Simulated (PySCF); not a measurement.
# One shape, several levels: doublet [S2]+

We compute a comparison of 3 runs (U-wB97X/cc-pVTZ, UBHLYP/cc-pVTZ, UPBE0/cc-pVTZ) of doublet [S2]+. The job is set up through a Python script.

The calculation is run with PySCF 2.14.0.

10 further runs of the same task are left out: 1 that didn't finish, 9 set aside as unsound or not needed. Runs told in other sessions of the task aren't counted.

**Experimental background.**

Reference works put the equilibrium bond length of gaseous S₂ at 1.889 Å [7] and, rounded, 1.89 Å [8]. The harmonic stretching constant is 725.68 cm⁻¹ for ³²S₂ [7], with 725.6 cm⁻¹ also tabulated [8]; both are harmonic constants, not observed fundamentals. For dissociation into two sulfur atoms, compilations give 102.6 kcal/mol at 298 K [4], a figure that recurs as the S–S bond energy [5], and a D₀ of 4.38 eV [6]. D₀ is counted from the lowest vibrational level to ground-state atoms. A well depth calculated without spin-orbit coupling should therefore exceed it by about 0.09 eV, half from zero-point energy and half from the spin-orbit splitting of the atoms. The compiled enthalpy of formation of the gas is 30.80 ± 0.2 kcal/mol at 0 K [1] and 31.02 kcal/mol at 298.15 K, the latter relative to rhombic sulfur [2]; a third table has 129.03 kJ/mol [3], which falls between them. These enthalpies involve the solid element as well as the molecule, so the dissociation energy is the more direct comparison for a molecular calculation.

The first ionisation energy is compiled as 9.36 eV [9] and 9.4 eV [8], while a photoelectron value of 9.38 eV is quoted from earlier work [10]. The compiled electron affinity is 1.66 eV [11]. Double ionisation was measured by electron-ion coincidence spectroscopy on an effusive vapour from heated HgS, with ion selection used to exclude mercury contamination [10]. Spectra taken at photon energies of 40.81 and 90 eV were very similar and place vertical double ionisation at 27.3 ± 0.8 eV, leading to the ¹Σg⁺ state formed by removing the two outermost πg electrons [10]. By comparison with calculations, the next two dication states were assigned as 1 ³Σu⁺, a weak shoulder with an energy of 28.8 ± 0.8 eV, and 1 ³Δu, a stronger peak near 30.0 ± 0.8 eV [10]. In the charge-separated channel, which yields S⁺ + S⁺, the most prominent feature lies at 30.9 ± 0.8 eV and was identified as 1 ³Πg [10]. The error ranges of neighbouring dication states overlap.

Sources

[1] a printed reference work, on enthalpies of formation of small gas molecules
[2] a printed reference work, on heats and free energies of formation of compounds
[3] a printed reference work, on thermochemical and exergy tables of inorganic chemicals
[4] a printed reference work, on bond dissociation energies of gaseous molecules
[5] a printed reference work, on lone pairs, electronegativity and diatomic bond energies
[6] a printed reference work, on spectroscopic constants of diatomic molecules
[7] a printed reference work, on spectroscopic constants of diatomic molecules
[8] a printed reference work, on atomic polarizabilities and spectroscopic constants of diatomic molecules
[9] a printed reference work, on ionic radii, ionisation potentials and electron affinities
[10] "An experimental and theoretical characterization of the electronic structure of doubly ionised disulfur" (2022, doi:10.1038/s41598-022-16327-8)
[11] a printed reference work, on molecular dipole moments, polarizabilities and electron affinities

The runs below aren't set against these values.

## 1. The system as given

[S2]+: 2 atoms, total charge +1, spin state doublet. As SMILES of the parent species, `S=S`. The bond length is the one measured for the parent species. That shape belongs to the parent species and isn't relaxed for this state.

Bond lengths: S1–S2 1.889 Å.

## 2. The energy at U-wB97X/cc-pVTZ (run 1)

run.py reads:

```python
from pyscf import gto, dft

mol = gto.M(
    atom='''
S      0.000000     0.000000     0.000000
S      0.000000     0.000000     3.570071
''',
    max_memory=1860,
    unit='bohr',
    verbose=3,
    spin=1,
    basis='cc-pvtz',
    charge=1,
)

mf = dft.UKS(mol, xc='wb97x')
mf.grids.level = 5
mf.conv_tol = 1e-10
mf.kernel()
if not mf.converged:
    mf = mf.newton().run(mf.mo_coeff, mf.mo_occ)

energy = mf.e_tot
print('E = %.10f Eh' % energy)
```

Started as:

```console
$ OMP_NUM_THREADS=1 python run.py
```

Log:

```text
WARN: HOMO -0.217151959249638 >= LUMO -0.217151959249639

converged SCF energy = -796.030707575681  <S^2> = 0.75725803  2S+1 = 2.0072449
E = -796.0307075757 Eh
```

Run time: 10 s. Hardware: 1 thread of Arm Neoverse V1, shared host; peak memory 0.32 GiB.

## 3. The energy at UBHLYP/cc-pVTZ (run 2)

input.py reads:

```python
from pyscf import gto, dft

molecule = gto.Mole()
molecule.atom = '''
S      0.000000     0.000000     0.000000
S      0.000000     0.000000     1.889200
'''
molecule.charge = 1
molecule.verbose = 4
molecule.max_memory = 1860
molecule.spin = 1
molecule.basis = 'cc-pvtz'
molecule.build()

calc0 = dft.UKS(molecule)
calc0.xc = 'bhandhlyp'
calc0.conv_tol = 1e-10
calc0.grids.level = 5
calc0.kernel()
if not calc0.converged:
    calc0 = calc0.newton().run(calc0.mo_coeff, calc0.mo_occ)

etot = calc0.e_tot
print('E(%s) = %.9f' % ('BHLYP', etot))
```

Started as:

```console
$ OMP_NUM_THREADS=1 python input.py
```

Log:

```text
PySCF version 2.14.0

[... 49 lines left out ...]
[... the frontier-level lines of each cycle are left out ...]
[... 3 lines left out ...]
[... 38 lines left out ...]
converged SCF energy = -796.042298070525  <S^2> = 0.75999957  2S+1 = 2.0099747
E(BHLYP) = -796.042298071
```

Run time: 7.5 s. Hardware: 1 thread of Arm Neoverse V1, shared host; peak memory 0.32 GiB.

## 4. A single-point energy at UPBE0/cc-pVTZ (run 3)

job.py reads:

```python
from pyscf import gto, dft

mol = gto.Mole()
mol.atom = '''
S        0.000000       0.000000       0.000000
S        0.000000       0.000000       1.889200
'''
mol.verbose = 4
mol.basis = 'cc-pvtz'
mol.charge = 1
mol.spin = 1
mol.max_memory = 1860
mol.build()

mf = dft.UKS(mol, xc='pbe0')
mf.grids.level = 5
mf.conv_tol = 1e-10
mf.kernel()
if not mf.converged:
    mf = mf.newton().run(mf.mo_coeff, mf.mo_occ)

etot = mf.e_tot
print('E = %.10f Eh' % etot)
```

Started as:

```console
$ OMP_NUM_THREADS=1 python job.py
```

Log:

```text
PySCF version 2.14.0

[... 48 lines left out ...]
[... the frontier-level lines of each cycle are left out ...]
[... 3 lines left out ...]
[... 38 lines left out ...]
converged SCF energy = -795.770223189475  <S^2> = 0.75585921  2S+1 = 2.0058507
E = -795.7702231895 Eh
```

Run time: 7.5 s. Hardware: 1 thread of Arm Neoverse V1, shared host; peak memory 0.32 GiB.

## 5. The series

```csv
run,level,energy (Eh),HOMO energy (eV),LUMO energy (eV),⟨S²⟩,wall time
1,U-wB97X/cc-pVTZ,-796.030708,-16.98,-10.12,0.757,10 s
2,UBHLYP/cc-pVTZ,-796.042298,-15.86,-11.28,0.760,7.5 s
3,UPBE0/cc-pVTZ,-795.770223,-14.65,-12.33,0.756,7.5 s
```

## 6. Summary of results

| quantity | value |
| --- | --- |
| run 3: total energy | -795.77022 Eh |
| run 3: HOMO energy (highest over α and β) | -14.65 eV |
| run 3: LUMO energy (lowest over α and β) | -12.33 eV |
| run 3: ⟨S²⟩ | 0.756 |

**Reading.** Totals of different functionals can't be ranked against each other. All runs together took 25 s, the longest 10 s.
